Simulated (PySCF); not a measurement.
# One shape, several levels: CH2N2 (cyanamide)

We compute a comparison of 6 runs (B3LYP/6-31G*, M06-2X/def2-TZVP, r2SCAN/def2-TZVP, revPBE/def2-TZVP, wB97X/def2-TZVP, SCS-MP2/def2-TZVP) of CH2N2 (cyanamide). Input form: a Python script.

Program for the calculation: PySCF 2.14.0.

1 further run of the same task is left out (set aside as unsound or not needed).

**What is known from experiment.**

The gas-phase rotational constants are averages over the 0⁺ and 0⁻ substates of the NH₂ inversion, in Watson's S reduction, with uncertainties of one standard deviation. For the main isotopolog, a refit of earlier rotational and far-infrared lines gives A = 308298.054 ± 0.066, B = 10121.20526 ± 0.00019 and C = 9866.29177 ± 0.00019 MHz, quoted in [1]. Millimetre and submillimetre spectra at room temperature, on samples of natural isotopic composition, give B = 9845.1117 and C = 9604.1886 MHz for H₂¹⁵NCN, and B = 9794.5453 and C = 9555.5977 MHz for H₂NC¹⁵N, all to better than 0.001 MHz [1]. For H₂N¹³CN, where the fit includes earlier lines, B = 10117.0787 ± 0.0009 and C = 9862.3493 ± 0.0011 MHz [1]. Substitution at carbon thus lowers B by only about 4 MHz, against 276 MHz at the amino nitrogen and 327 MHz at the nitrile nitrogen, as expected for a carbon atom close to the centre of mass. A is much less tightly fixed in the ¹⁵N species, at 307820 ± 24 MHz for H₂¹⁵NCN and 308329 ± 24 MHz for H₂NC¹⁵N [1]; the latter agrees with the main isotopolog within about 1.3 standard deviations.

The 0⁺ to 0⁻ tunneling splitting of the main isotopolog is 1486004.28 ± 0.18 MHz, or roughly 50 cm⁻¹, from the same refit [1]. Fits of the rotational spectra give 1460174 ± 120 MHz for H₂¹⁵NCN, 1486116 ± 120 MHz for H₂NC¹⁵N and 1486522 ± 66 MHz for H₂N¹³CN [1]. Among these three heavy-atom substitutions, only that at the amino nitrogen, which takes part directly in the inversion, changes the splitting by more than one per cent. A compiled inversion barrier of 2.03 kcal/mol, from microwave spectroscopy [5], is an old, model-dependent value; later work puts the barrier lower, near 1.4 kcal/mol.

The dipole component along a is 4.25 ± 0.02 D in the 0⁺ state, and that in 0⁻ is equal to it within the uncertainty; a c-type transition moment of 0.91 ± 0.02 D connects the two states (earlier measurements quoted in [1]). A compiled total dipole moment is 4.27 D, with a lower accuracy grade [4].

Compiled values put the first ionisation energy at 10.4 eV [2] and the proton affinity at 805.6 kJ/mol [3]. The zero-point energy of the added bond makes the proton affinity smaller than the bare electronic energy difference, by roughly 30 kJ/mol.

Sources

[1] "Laboratory spectroscopic study of the $^{15}$N isotopomers of cyanamide, H$_2$NCN, and a search for them toward IRAS 16293$-$2422 B" (2019, arXiv:1901.00421)
[2] a printed reference work, on gas-phase proton affinities and ionisation energies
[3] a printed reference work, on gas-phase proton affinities of small molecules
[4] a printed reference work, on gas-phase electric dipole moments of small molecules
[5] a printed reference work, on pyramidal nitrogen inversion barriers and tunneling splittings

The runs below aren't set against these values.

### Step 1. The molecule

CH2N2 has 5 atoms, charge 0, and is taken as a singlet. As SMILES, `N#CN`. The coordinates come from a PBE0-D4/def2-TZVP relaxation.

Bond lengths: N1–C2 1.154 Å, C2–N3 1.335 Å, N3–H4 1.009 Å, N3–H5 1.009 Å. Angles: N1–C2–N3 177.4°, C2–N3–H4 115.2°, C2–N3–H5 115.2°, H4–N3–H5 113.6°.

### Step 2. A single-point energy at B3LYP/6-31G(d) (spherical functions) (run 1)

Input file calc.py:

```python
from pyscf import gto, dft

mol = gto.M(
    atom='''
N        0.447810      -1.270520       1.345510
C        0.216740      -0.523780       0.496350
N       -0.007960       0.313840      -0.518670
H       -0.900000       0.205110      -0.976640
H        0.243420       1.275350      -0.346570
''',
    charge=0,
    max_memory=1860,
    verbose=3,
    basis='6-31g*',
    spin=0,
)

mf = dft.RKS(mol)
mf.xc = 'b3lyp'
mf.conv_tol = 1e-10
mf.grids.level = 5
mf.kernel()
if not mf.converged:
    mf = mf.newton().run(mf.mo_coeff, mf.mo_occ)

etot = mf.e_tot
print('E(%s) = %.9f' % ('B3LYP', etot))
```

Command:

```
$ OMP_NUM_THREADS=1 python calc.py
```

The log of the run:

```text
converged SCF energy = -148.775827182476
E(B3LYP) = -148.775827182
```

Run time: 8.1 s. Hardware: 1 thread of Arm Neoverse N1, shared host; peak memory 0.26 GiB.

### Step 3. The energy at M06-2X/def2-TZVP (run 2)

Input file job.py:

```python
from pyscf import gto, dft

mol = gto.Mole()
mol.atom = '''
N    0.447810  -1.270520   1.345510
C    0.216740  -0.523780   0.496350
N   -0.007960   0.313840  -0.518670
H   -0.900000   0.205110  -0.976640
H    0.243420   1.275350  -0.346570
'''
mol.basis = 'def2-tzvp'
mol.verbose = 3
mol.max_memory = 1860
mol.spin = 0
mol.build()

calc0 = dft.RKS(mol)
calc0.xc = 'm06-2x'
calc0.conv_tol = 1e-10
calc0.grids.level = 5
calc0.kernel()
if not calc0.converged:
    calc0 = calc0.newton().run(calc0.mo_coeff, calc0.mo_occ)

energy = calc0.e_tot
print('Final energy', energy)
```

Command:

```
$ OMP_NUM_THREADS=1 python job.py
```

The log of the run:

```text
converged SCF energy = -148.786571816284
Final energy -148.7865718162845
```

Wall time 46 s (1 thread of Arm Neoverse N1, shared host); peak memory 0.59 GiB.

Runs 3 to 5 aren't shown in full; the table further down has their settings and results.

### Step 4. A single-point energy at SCS-MP2/def2-TZVP (run 6)

Input file run.py:

```python
from pyscf import gto, mp

mol = gto.M(
    atom='''
N      0.447810    -1.270520     1.345510
C      0.216740    -0.523780     0.496350
N     -0.007960     0.313840    -0.518670
H     -0.900000     0.205110    -0.976640
H      0.243420     1.275350    -0.346570
''',
    max_memory=1860,
    verbose=4,
    basis='def2-tzvp',
    spin=0,
)

hf = mol.RHF()
hf.conv_tol = 1e-10
hf.kernel()
if not hf.converged:
    hf = hf.newton().run(hf.mo_coeff, hf.mo_occ)

pt = mp.MP2(hf, frozen=3).run()
e_final = hf.e_tot + 1.2 * pt.e_corr_os + pt.e_corr_ss / 3
print('E(%s) = %.9f' % ('SCS-MP2', e_final))
```

Command:

```
$ OMP_NUM_THREADS=1 python run.py
```

The log of the run:

```text
PySCF version 2.14.0

[... 63 lines left out ...]
converged SCF energy = -147.971952377607
[... 1 line left out ...]
******** <class 'pyscf.mp.mp2.RMP2'> ********
nocc = 8, nmo = 102
frozen orbitals 3
E(RMP2) = -148.514108701298  E_corr = -0.542156323691179
E(SCS-RMP2) = -148.503474248514  E_corr = -0.531521870906811
E_corr(same-spin) = -0.13738352021839
E_corr(oppo-spin) = -0.40477280347279
E(SCS-MP2) = -148.503474249
```

Run time: 3.9 s. Hardware: 1 thread of Arm Neoverse N1, shared host; peak memory 0.27 GiB.

### Step 5. The series

```csv
run,level,integration grid,frozen core orbitals,energy (Eh),dipole moment (D) of the reference,HOMO energy (eV),LUMO energy (eV),wall time
1,B3LYP/6-31G* (spherical functions),5,–,-148.775827,4.53,-7.38,1.06,8.1 s
2,M06-2X/def2-TZVP,5,–,-148.786572,4.61,-9.40,0.74,46 s
3,r2SCAN/def2-TZVP,5,–,-148.761263,4.72,-6.91,0.11,42 s
4,revPBE/def2-TZVP,5,–,-148.809091,4.59,-6.55,-0.64,19 s
5,wB97X/def2-TZVP,5,–,-148.803864,4.69,-10.45,2.33,36 s
6,SCS-MP2/def2-TZVP,–,3,-148.503474,4.81,-11.33,2.70,3.9 s
```

### Step 6. Summary of results

| quantity | value |
| --- | --- |
| run 6: total energy | -148.50347 Eh |
| run 6: dipole moment (Hartree–Fock density) | 4.81 D |
| run 6: HOMO energy (Hartree–Fock orbitals) | -11.33 eV |
| run 6: LUMO energy (Hartree–Fock orbitals) | 2.70 eV |
| run 6: HOMO–LUMO gap (Hartree–Fock orbitals) | 14.03 eV |
| run 6: correlation energy (3 core orbitals frozen) | -531.5 mEh |

What this shows: Over runs 1, 2, 3, 4, 5 the dipole moment (its size) runs from 4.53 D (B3LYP/6-31G*) to 4.72 D (r2SCAN/def2-TZVP). The two ends differ in method and basis. Over runs 1, 2, 3, 4, 5 the HOMO–LUMO gap runs from 5.91 eV (revPBE/def2-TZVP) to 12.78 eV (wB97X/def2-TZVP). Totals of different functionals can't be ranked against each other. All runs together took 2.6 min, the longest 46 s.
